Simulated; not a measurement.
# C₄H₇N: single points with varied inputs

Aim: run C₄H₇N under a spread of inputs, and see what each costs and gives.

Computed with an electronic-structure code, Gaussian basis. Level: the settings change from run to run.

**What is known from experiment.**

In iso-propyl cyanide a nitrile group, C≡N, is attached to a CH carbon that carries two equivalent methyl groups, so that the molecule has a mirror plane, which contains the a and c inertial axes. Its ground-state rotational constants, from Fourier-transform microwave spectra of a jet in neon and millimetre and submillimetre absorption in a gas cell, are A = 7940.877174(31), B = 3968.087775(27) and C = 2901.053223(22) MHz in the S-reduction [1]. Figures in parentheses here are one standard deviation in the last digits. Zero-point averaging separates these constants from equilibrium ones, usually by lowering them, and by far more than the quoted uncertainties.

The polar nitrile group lies close to the a axis, and Stark measurements in the jet give |μₐ| = 4.0219(50) D, limited mainly by the field calibration and in essential agreement with an earlier determination [1]. The c-component, 0.619(27) D, is less well determined because the a-component dominates all the Stark shifts; it disagrees with an earlier value of 1.4 D [1]. The two components combine to a total of 4.069(28) D [1], the b-component being zero by symmetry.

The field gradient at the nitrogen appears in the ¹⁴N quadrupole coupling constants, χₐₐ = −3.93838(23) and χ_bb = 2.11117(30) MHz, with χ_cc = 1.82721(24) MHz following from the zero trace; all refer to the inertial axes [1].

For removal of an electron, a reference work gives a first ionisation energy of 11.3 eV [2], a compiled value that is not a fine test.

Sources

[1] "Rotational spectroscopy, dipole moment and $^{14}$N nuclear hyperfine structure of $iso$-propyl cyanide" (2011, arXiv:1102.5675)
[2] a printed reference work, on ionisation energies and formation enthalpies of molecules

The runs below aren't set against these values.

### Step 1. The geometry

The geometry comes from an earlier relaxation with PBE0-D4 in a triple-zeta def2 set; it is a stationary point, not always the lowest conformer.

SMILES `CC(C)C#N`, 12 atoms, charge 0, spin multiplicity 1.

Atoms are counted from 1 here; the program's logs count them from 0.

Bond lengths: C1–C2 1.528 Å, C1–H6 1.091 Å, C1–H7 1.092 Å, C1–H8 1.092 Å, C2–C3 1.528 Å, C2–C4 1.460 Å, C2–H9 1.096 Å, C3–H10 1.091 Å, C3–H11 1.092 Å, C3–H12 1.092 Å, C4–N5 1.150 Å. Angles: C2–C1–H6 111.4°, C2–C1–H7 110.6°, C2–C1–H8 109.6°, H6–C1–H7 108.3°, H6–C1–H8 108.6°, H7–C1–H8 108.4°, C1–C2–C3 112.2°, C1–C2–C4 110.3°, C1–C2–H9 108.7°, C3–C2–C4 110.3°, C3–C2–H9 108.7°, C4–C2–H9 106.3°, C2–C3–H10 111.4°, C2–C3–H11 110.6°, C2–C3–H12 109.6°, H10–C3–H11 108.3°, H10–C3–H12 108.6°, H11–C3–H12 108.4° and more.

As a file:

```csv
atom,x (Å),y (Å),z (Å)
C1,-1.26006,-0.39806,0.28027
C2,0.05218,0.38284,0.23823
C3,1.25746,-0.52492,-0.00014
C4,-0.00930,1.42376,-0.78423
N5,-0.05955,2.23210,-1.60052
H6,-2.10941,0.26099,0.46361
H7,-1.42805,-0.91773,-0.66499
H8,-1.21830,-1.14133,1.07873
H9,0.18485,0.90003,1.19536
H10,2.18744,0.04451,-0.01520
H11,1.16134,-1.04837,-0.95332
H12,1.31851,-1.26902,0.79630
```

### Step 2. wB97X-V/def2-TZVP

Set apart from the defaults: the search for lower states set to off.

The input, in.yaml:

```yaml
crystal:
  periodic: [false, false, false]
  atoms:
    - {symbol: C, position_ang: [-1.260061, -0.398064, 0.280271]}
    - {symbol: C, position_ang: [0.052176, 0.382843, 0.238232]}
    - {symbol: C, position_ang: [1.257457, -0.524916, -0.000141]}
    - {symbol: C, position_ang: [-0.009297, 1.423762, -0.784230]}
    - {symbol: N, position_ang: [-0.059548, 2.232103, -1.600525]}
    - {symbol: H, position_ang: [-2.109405, 0.260989, 0.463608]}
    - {symbol: H, position_ang: [-1.428053, -0.917734, -0.664992]}
    - {symbol: H, position_ang: [-1.218304, -1.141328, 1.078732]}
    - {symbol: H, position_ang: [0.184849, 0.900030, 1.195361]}
    - {symbol: H, position_ang: [2.187443, 0.044508, -0.015196]}
    - {symbol: H, position_ang: [1.161336, -1.048374, -0.953320]}
    - {symbol: H, position_ang: [1.318507, -1.269016, 0.796298]}
basis:
  gaussian: {orbitals: def2-TZVP}
hamiltonian: {xc: {name: wB97X-V}}
scf: {lower_state_search: off}
output: {forces: true}
```

Started as:

```sh
dft run in.yaml --threads 4 --pin off --events-out ev --progress --plain --max-ram 10444MiB
```

Standard output, shortened:

```text
Functional definition: wB97X-V
  name "wB97X-V"
  cite "Mardirossian & Head-Gordon, Phys. Chem. Chem. Phys. 16, 9904 (2014) doi:10.1039/C3CP54374A"
  cite "Becke, J. Chem. Phys. 107, 8554 (1997) doi:10.1063/1.475007"
  cite "Vydrov & Van Voorhis, J. Chem. Phys. 133, 244103 (2010) doi:10.1063/1.3521275"
[...]
      + integral(e_c_pw_opposite_spin*poly(b97_u_opposite, cos0, cos1)) + vv10(b, c)
[...]
1183 factors; their error is unknown
333 factors; integrals over basis functions are off by at most 9.4e-6 eV
[...]
mean field -5752.39621608 eV, -211.3966618266 hartree, gradient 4.2e-6 eV, S^2 0.000000; 0 other end points of the search recorded, 0 dependent functions left out
[...]
reference -5752.39621414 eV, -211.3966617553 hartree; 19, 19 occupied and 178, 178 virtual orbitals, 1183 factors
Total energy: -5752.39621414 eV, -211.3966617553 hartree
Atom 0 at    -1.260061    -0.398064     0.280271 Å, force    -0.096744    -0.070318     0.005894 eV/Å
Atom 1 at     0.052176     0.382843     0.238232 Å, force     0.029399    -0.069750     0.295894 eV/Å
Atom 2 at     1.257457    -0.524916    -0.000141 Å, force     0.088165    -0.079558    -0.014746 eV/Å
Atom 3 at    -0.009297     1.423762    -0.784230 Å, force    -0.020073     0.305301    -0.318619 eV/Å
Atom 4 at    -0.059548     2.232103    -1.600525 Å, force     0.002425    -0.033861     0.036730 eV/Å
Atom 5 at    -2.109405     0.260989     0.463608 Å, force    -0.041712     0.036395     0.009512 eV/Å
Atom 6 at    -1.428053    -0.917734    -0.664992 Å, force    -0.006898    -0.028147    -0.054413 eV/Å
Atom 7 at    -1.218304    -1.141328     1.078732 Å, force    -0.000406    -0.037052     0.037927 eV/Å
Atom 8 at     0.184849     0.900030     1.195361 Å, force     0.002657     0.010358     0.019154 eV/Å
Atom 9 at     2.187443     0.044508    -0.015196 Å, force     0.046255     0.031989    -0.000276 eV/Å
Atom 10 at     1.161336    -1.048374    -0.953320 Å, force    -0.008051    -0.028067    -0.054356 eV/Å
Atom 11 at     1.318507    -1.269016     0.796298 Å, force     0.004984    -0.037290     0.037297 eV/Å
Dipole moment:     0.033691    -0.630191     0.587284 e Å
Checks for a lower state left out: stability, starts, cluster_reference, orbital_swaps, neighbouring_geometries, increment
```

Wall time 3.2 s (4 threads of Intel Xeon Platinum 8488C, shared host); peak memory 0.52 GiB.

Largest force 0.442 eV/Å, dipole 4.14 D.

### Step 3. B3LYP/x2c-TZVPPall

Set apart from the defaults: density fitting with cc-pVTZ-jkfit.

Edit in.yaml of step 2 so:

```diff
@@ -16,5 +16,4 @@
 basis:
-  gaussian: {orbitals: def2-TZVP}
-hamiltonian: {xc: {name: wB97X-V}}
-scf: {lower_state_search: off}
+  gaussian: {orbitals: x2c-TZVPPall, fitting: {mean_field: cc-pVTZ-jkfit}}
+hamiltonian: {xc: {name: B3LYP}}
 output: {forces: true}
```

Launched as before.

Standard output, shortened:

```text
Functional definition: B3LYP
  name "B3LYP"
  cite "Stephens, Devlin, Chabalowski & Frisch, J. Phys. Chem. 98, 11623 (1994) doi:10.1021/j100096a001"
  cite "Becke, Phys. Rev. A 38, 3098 (1988) doi:10.1103/PhysRevA.38.3098"
  cite "Lee, Yang & Parr, Phys. Rev. B 37, 785 (1988) doi:10.1103/PhysRevB.37.785"
  cite "Vosko, Wilk & Nusair, Can. J. Phys. 58, 1200 (1980) doi:10.1139/p80-159"
[...]
605 factors; integrals over basis functions are off by at most 6.7e-1 eV
[...]
mean field -5756.83505384 eV, -211.5597861055 hartree, gradient 4.0e-5 eV, S^2 0.000000; 0 other end points of the search recorded, 0 dependent functions left out
[...]
reference -5756.83531913 eV, -211.5597958547 hartree; 19, 19 occupied and 234, 234 virtual orbitals, 605 factors
Total energy: -5756.83531913 eV, -211.5597958547 hartree
Relativity: scalar
[...]
Atom 2 at     1.257457    -0.524916    -0.000141 Å, force     0.216525    -0.162463    -0.014841 eV/Å
Atom 3 at    -0.009297     1.423762    -0.784230 Å, force    -0.004346     0.136919    -0.101363 eV/Å
Atom 4 at    -0.059548     2.232103    -1.600525 Å, force    -0.002166     0.041260    -0.038409 eV/Å
Atom 5 at    -2.109405     0.260989     0.463608 Å, force     0.031900    -0.046921    -0.005931 eV/Å
Atom 6 at    -1.428053    -0.917734    -0.664992 Å, force    -0.008784     0.018837     0.053069 eV/Å
Atom 7 at    -1.218304    -1.141328     1.078732 Å, force    -0.023225     0.030997    -0.040198 eV/Å
Atom 8 at     0.184849     0.900030     1.195361 Å, force    -0.007015    -0.041650    -0.044168 eV/Å
Atom 9 at     2.187443     0.044508    -0.015196 Å, force    -0.036852    -0.043434     0.001759 eV/Å
Atom 10 at     1.161336    -1.048374    -0.953320 Å, force     0.022047     0.017326     0.049552 eV/Å
Atom 11 at     1.318507    -1.269016     0.796298 Å, force     0.016725     0.029001    -0.044690 eV/Å
Dipole moment:     0.033377    -0.627987     0.583468 e Å
```

Run time: 1.9 s. Hardware: 4 threads of Intel Xeon Platinum 8488C, shared host.

Largest force 0.271 eV/Å, dipole 4.12 D.

### Step 4. CAM-B3LYP/aug-pcseg-2

Set apart from the defaults: atoms shaken by 0.03 Å, finite nuclei.

The input, in.yaml:

```yaml
crystal:
  periodic: [false, false, false]
  atoms:
    - {symbol: C, position_ang: [-1.257796, -0.416348, 0.233521]}
    - {symbol: C, position_ang: [0.009537, 0.426130, 0.275609]}
    - {symbol: C, position_ang: [1.266076, -0.547352, -0.033976]}
    - {symbol: C, position_ang: [-0.006421, 1.370609, -0.796007]}
    - {symbol: N, position_ang: [-0.043850, 2.195039, -1.575683]}
    - {symbol: H, position_ang: [-2.103810, 0.267316, 0.416979]}
    - {symbol: H, position_ang: [-1.442926, -0.952197, -0.697849]}
    - {symbol: H, position_ang: [-1.220808, -1.203587, 1.114663]}
    - {symbol: H, position_ang: [0.160937, 0.910971, 1.178577]}
    - {symbol: H, position_ang: [2.217026, 0.056261, 0.016747]}
    - {symbol: H, position_ang: [1.160647, -1.052399, -0.925857]}
    - {symbol: H, position_ang: [1.314755, -1.242706, 0.786382]}
basis:
  gaussian: {orbitals: aug-pcseg-2, nuclear_model: gaussian}
hamiltonian: {xc: {name: CAM-B3LYP}}
output: {forces: true}
```

Same command.

Standard output, shortened:

```text
Functional definition: CAM-B3LYP
  name "CAM-B3LYP"
  cite "Yanai, Tew & Handy, Chem. Phys. Lett. 393, 51 (2004) doi:10.1016/j.cplett.2004.06.011"
  cite "Iikura, Tsuneda, Yanai & Hirao, J. Chem. Phys. 115, 3540 (2001) doi:10.1063/1.1383587"
  cite "Becke, Phys. Rev. A 38, 3098 (1988) doi:10.1103/PhysRevA.38.3098"
  cite "Lee, Yang & Parr, Phys. Rev. B 37, 785 (1988) doi:10.1103/PhysRevB.37.785"
  cite "Vosko, Wilk & Nusair, Can. J. Phys. 58, 1200 (1980) doi:10.1139/p80-159"
[...]
  # Exact exchange under (alpha + beta erf(omega r))/r, Becke's under what is left of 1/r.
[...]
1423 factors; their error is unknown
731 factors; integrals over basis functions are off by at most 3.6e-5 eV
[...]
mean field -5750.53436006 eV, -211.3282398800 hartree, gradient 2.6e-5 eV, S^2 0.000000; 0 other end points of the search recorded, 0 dependent functions left out
[...]
Atom 2 at     1.266076    -0.547352    -0.033976 Å, force     0.294783     2.941352     3.042212 eV/Å
Atom 3 at    -0.006421     1.370609    -0.796007 Å, force    -0.212354     0.574557     0.567961 eV/Å
Atom 4 at    -0.043850     2.195039    -1.575683 Å, force     0.019285     0.712687    -1.052930 eV/Å
Atom 5 at    -2.103810     0.267316     0.416979 Å, force     0.078562    -0.568903    -0.047272 eV/Å
Atom 6 at    -1.442926    -0.952197    -0.697849 Å, force     0.330559     0.179232     0.045084 eV/Å
Atom 7 at    -1.220808    -1.203587     1.114663 Å, force    -0.171886     1.551949    -1.803373 eV/Å
Atom 8 at     0.160937     0.910971     1.178577 Å, force     0.145146     0.852369     1.752435 eV/Å
Atom 9 at     2.217026     0.056261     0.016747 Å, force    -0.963059    -0.682174    -0.378152 eV/Å
Atom 10 at     1.160647    -1.052399    -0.925857 Å, force    -0.239913    -0.866571    -1.959190 eV/Å
Atom 11 at     1.314755    -1.242706     0.786382 Å, force     0.027003    -0.450459     0.211737 eV/Å
Dipole moment:     0.021548    -0.628451     0.589650 e Å
```

It took 9.5 s on 4 threads of Intel Xeon Platinum 8488C, shared host; peak memory 1.9 GiB.

Largest force 4.743 eV/Å, dipole 4.14 D.

### Step 5. BLYP/6-31G*

Set apart from the defaults: charge +1, multiplicity 2, atoms shaken by 0.03 Å, a grid of angular degree 11, D4 dispersion.

The input, in.yaml:

```yaml
crystal:
  periodic: [false, false, false]
  atoms:
    - {symbol: C, position_ang: [-1.260133, -0.412557, 0.276569]}
    - {symbol: C, position_ang: [0.043703, 0.381486, 0.217654]}
    - {symbol: C, position_ang: [1.255715, -0.500170, -0.037099]}
    - {symbol: C, position_ang: [-0.042928, 1.414334, -0.780904]}
    - {symbol: N, position_ang: [-0.058346, 2.225585, -1.618841]}
    - {symbol: H, position_ang: [-2.111711, 0.284457, 0.491391]}
    - {symbol: H, position_ang: [-1.438282, -0.901286, -0.656378]}
    - {symbol: H, position_ang: [-1.232838, -1.155400, 1.084295]}
    - {symbol: H, position_ang: [0.207036, 0.888535, 1.211479]}
    - {symbol: H, position_ang: [2.203442, 0.085235, -0.013472]}
    - {symbol: H, position_ang: [1.162668, -1.032238, -0.967778]}
    - {symbol: H, position_ang: [1.256218, -1.280228, 0.807957]}
basis:
  gaussian: {orbitals: "6-31G*", final_grid: {core_spheres: 5, valence_spheres: 4, degree: 11}}
total_charge: 1
magnetization: {spin_polarized: true, initial_magnetization: 1}
hamiltonian: {xc: {name: BLYP}, dispersion: d4}
output: {forces: true}
```

The command is unchanged.

Standard output, shortened:

```text
Functional definition: BLYP
  name "BLYP"
  cite "Becke, Phys. Rev. A 38, 3098 (1988) doi:10.1103/PhysRevA.38.3098"
  cite "Lee, Yang & Parr, Phys. Rev. B 37, 785 (1988) doi:10.1103/PhysRevB.37.785"
[...]
1148 factors; their error is unknown
[...]
mean field -5738.23887715 eV, -210.8763892172 hartree, gradient 7.2e-6 eV, S^2 0.752359; 10 other end points of the search recorded, 0 dependent functions left out
[...]
reference -5738.23947998 eV, -210.8764113708 hartree; 19, 18 occupied and 70, 71 virtual orbitals, 1148 factors
Total energy: -5738.64557310 eV, -210.8913350179 hartree
Atom 0 at    -1.260133    -0.412557     0.276569 Å, force    -0.426091     1.122926     2.060745 eV/Å
Atom 1 at     0.043703     0.381486     0.217654 Å, force    -1.978189     0.129904    -0.950321 eV/Å
Atom 2 at     1.255715    -0.500170    -0.037099 Å, force     2.462122    -1.027127     2.317825 eV/Å
Atom 3 at    -0.042928     1.414334    -0.780904 Å, force     0.412022    -2.537835     2.752250 eV/Å
Atom 4 at    -0.058346     2.225585    -1.618841 Å, force    -0.117494     2.837786    -2.782105 eV/Å
Atom 5 at    -2.111711     0.284457     0.491391 Å, force    -0.013534    -0.463004    -0.261085 eV/Å
Atom 6 at    -1.438282    -0.901286    -0.656378 Å, force    -0.388812    -0.459989    -1.366245 eV/Å
Atom 7 at    -1.232838    -1.155400     1.084295 Å, force     0.078080    -0.013834     0.081710 eV/Å
Atom 8 at     0.207036     0.888535     1.211479 Å, force     0.259610    -0.014233     0.151533 eV/Å
Atom 9 at     2.203442     0.085235    -0.013472 Å, force    -0.241861    -0.499008    -0.037370 eV/Å
Atom 10 at     1.162668    -1.032238    -0.967778 Å, force    -0.264811    -0.117181    -1.098323 eV/Å
Atom 11 at     1.256218    -1.280228     0.807957 Å, force     0.218957     1.041595    -0.868613 eV/Å
Dipole moment:     0.024639    -0.355470     0.439171 e Å
```

It took 2.5 s on 4 threads of Intel Xeon Platinum 8488C, shared host.

Largest force 3.976 eV/Å, ⟨S²⟩ 0.752.

### Step 6. rPW86-PBE/def2-TZVPP

This run has multiplicity 3, restricted open-shell orbitals, finite nuclei.

The input, in.yaml:

```yaml
crystal:
  periodic: [false, false, false]
  atoms:
    - {symbol: C, position_ang: [-1.260061, -0.398064, 0.280271]}
    - {symbol: C, position_ang: [0.052176, 0.382843, 0.238232]}
    - {symbol: C, position_ang: [1.257457, -0.524916, -0.000141]}
    - {symbol: C, position_ang: [-0.009297, 1.423762, -0.784230]}
    - {symbol: N, position_ang: [-0.059548, 2.232103, -1.600525]}
    - {symbol: H, position_ang: [-2.109405, 0.260989, 0.463608]}
    - {symbol: H, position_ang: [-1.428053, -0.917734, -0.664992]}
    - {symbol: H, position_ang: [-1.218304, -1.141328, 1.078732]}
    - {symbol: H, position_ang: [0.184849, 0.900030, 1.195361]}
    - {symbol: H, position_ang: [2.187443, 0.044508, -0.015196]}
    - {symbol: H, position_ang: [1.161336, -1.048374, -0.953320]}
    - {symbol: H, position_ang: [1.318507, -1.269016, 0.796298]}
basis:
  gaussian: {orbitals: def2-TZVPP, nuclear_model: gaussian}
magnetization: {spin_polarized: false, initial_magnetization: 2}
hamiltonian: {xc: {name: rPW86-PBE}}
output: {forces: true}
```

Launched as before.

Standard output, shortened:

```text
Functional definition: rPW86-PBE
  name "rPW86-PBE"
  cite "Murray, Lee & Langreth, J. Chem. Theory Comput. 5, 2754 (2009) doi:10.1021/ct900365q"
  cite "Perdew, Burke & Ernzerhof, Phys. Rev. Lett. 77, 3865 (1996) doi:10.1103/PhysRevLett.77.3865"
  parent pbe
[...]
1288 factors; their error is unknown
[...]
mean field -5760.47241046 eV, -211.6934564959 hartree, gradient 1.5e-6 eV, S^2 2.000000; 10 other end points of the search recorded, 0 dependent functions left out
[...]
reference -5760.47252479 eV, -211.6934606975 hartree; 20, 18 occupied and 233, 235 virtual orbitals, 1288 factors
Total energy: -5760.47252479 eV, -211.6934606975 hartree
Atom 0 at    -1.260061    -0.398064     0.280271 Å, force    -0.421136    -0.105188     0.248521 eV/Å
Atom 1 at     0.052176     0.382843     0.238232 Å, force    -0.188190     1.178984    -2.220163 eV/Å
Atom 2 at     1.257457    -0.524916    -0.000141 Å, force     0.452979    -0.149254     0.151164 eV/Å
Atom 3 at    -0.009297     1.423762    -0.784230 Å, force     0.583995   -11.579226    10.473849 eV/Å
Atom 4 at    -0.059548     2.232103    -1.600525 Å, force    -0.603339    10.800804   -10.296043 eV/Å
Atom 5 at    -2.109405     0.260989     0.463608 Å, force    -0.127011     0.028599     0.035419 eV/Å
Atom 6 at    -1.428053    -0.917734    -0.664992 Å, force     0.058632    -0.000474    -0.126954 eV/Å
Atom 7 at    -1.218304    -1.141328     1.078732 Å, force     0.003597    -0.072476     0.226305 eV/Å
Atom 8 at     0.184849     0.900030     1.195361 Å, force     0.152419    -0.049790     1.390162 eV/Å
Atom 9 at     2.187443     0.044508    -0.015196 Å, force     0.133940     0.015479     0.006334 eV/Å
Atom 10 at     1.161336    -1.048374    -0.953320 Å, force    -0.084874     0.006808    -0.111057 eV/Å
Atom 11 at     1.318507    -1.269016     0.796298 Å, force     0.038989    -0.074265     0.222463 eV/Å
Dipole moment:     0.020985    -0.447767     0.390888 e Å
```

Run time: 36 s. Hardware: 4 threads of Intel Xeon Platinum 8488C, shared host; peak memory 1 GiB.

Largest force 15.624 eV/Å, dipole 2.86 D.

### Step 7. rPW86-PBE/aug-pcseg-2

Set apart from the defaults: atoms shaken by 0.03 Å, D3(BJ) with three-body dispersion, high accuracy.

The input, in.yaml:

```yaml
crystal:
  periodic: [false, false, false]
  atoms:
    - {symbol: C, position_ang: [-1.286640, -0.348374, 0.275641]}
    - {symbol: C, position_ang: [0.038101, 0.395960, 0.279287]}
    - {symbol: C, position_ang: [1.312375, -0.547382, -0.027644]}
    - {symbol: C, position_ang: [-0.040693, 1.396220, -0.792886]}
    - {symbol: N, position_ang: [-0.043810, 2.225342, -1.621741]}
    - {symbol: H, position_ang: [-2.161139, 0.279224, 0.448987]}
    - {symbol: H, position_ang: [-1.428536, -0.918986, -0.660822]}
    - {symbol: H, position_ang: [-1.174478, -1.123934, 1.102555]}
    - {symbol: H, position_ang: [0.220234, 0.898361, 1.139278]}
    - {symbol: H, position_ang: [2.169089, 0.084893, 0.007647]}
    - {symbol: H, position_ang: [1.193994, -1.068962, -0.970712]}
    - {symbol: H, position_ang: [1.327155, -1.276386, 0.789209]}
basis:
  gaussian: {orbitals: aug-pcseg-2}
hamiltonian: {xc: {name: rPW86-PBE}, dispersion: d3bjatm}
accuracy: high
output: {forces: true}
```

Same command.

Standard output, shortened:

```text
Functional definition: rPW86-PBE
  name "rPW86-PBE"
  cite "Murray, Lee & Langreth, J. Chem. Theory Comput. 5, 2754 (2009) doi:10.1021/ct900365q"
  cite "Perdew, Burke & Ernzerhof, Phys. Rev. Lett. 77, 3865 (1996) doi:10.1103/PhysRevLett.77.3865"
  parent pbe
[...]
5716 factors; integrals over basis functions are off by at most 3.3e-9 eV
[...]
mean field -5766.97197805 eV, -211.9323111995 hartree, gradient 3.0e-8 eV, S^2 0.000000; 0 other end points of the search recorded, 0 dependent functions left out
[...]
reference -5766.97199825 eV, -211.9323119415 hartree; 19, 19 occupied and 372, 372 virtual orbitals, 5716 factors
Total energy: -5767.21132280 eV, -211.9411069565 hartree
Atom 0 at    -1.286640    -0.348374     0.275641 Å, force     0.263842    -1.977533     1.135840 eV/Å
Atom 1 at     0.038101     0.395960     0.279287 Å, force     0.297564    -1.555097    -4.245559 eV/Å
Atom 2 at     1.312375    -0.547382    -0.027644 Å, force    -2.084266     0.319387     1.039128 eV/Å
Atom 3 at    -0.040693     1.396220    -0.792886 Å, force     0.477933     1.309065    -0.723600 eV/Å
Atom 4 at    -0.043810     2.225342    -1.621741 Å, force    -0.127029    -0.892972     0.720738 eV/Å
Atom 5 at    -2.161139     0.279224     0.448987 Å, force     0.053747     0.063959     0.099947 eV/Å
Atom 6 at    -1.428536    -0.918986    -0.660822 Å, force     0.055116     0.321877     0.244184 eV/Å
Atom 7 at    -1.174478    -1.123934     1.102555 Å, force    -0.609565     0.721082    -0.764541 eV/Å
Atom 8 at     0.220234     0.898361     1.139278 Å, force     0.436495     1.476613     2.965852 eV/Å
Atom 9 at     2.169089     0.084893     0.007647 Å, force     0.900572     0.245291    -0.149168 eV/Å
Atom 10 at     1.193994    -1.068962    -0.970712 Å, force     0.067534     0.039730    -0.252278 eV/Å
Atom 11 at     1.327155    -1.276386     0.789209 Å, force     0.268056    -0.071402    -0.070542 eV/Å
Dipole moment:     0.036159    -0.620754     0.592821 e Å
```

It took 41 s on 4 threads of Intel Xeon Platinum 8488C, shared host; peak memory 3.9 GiB.

Largest force 4.531 eV/Å, dipole 4.13 D.

(Part 1 of 2 ends here.)
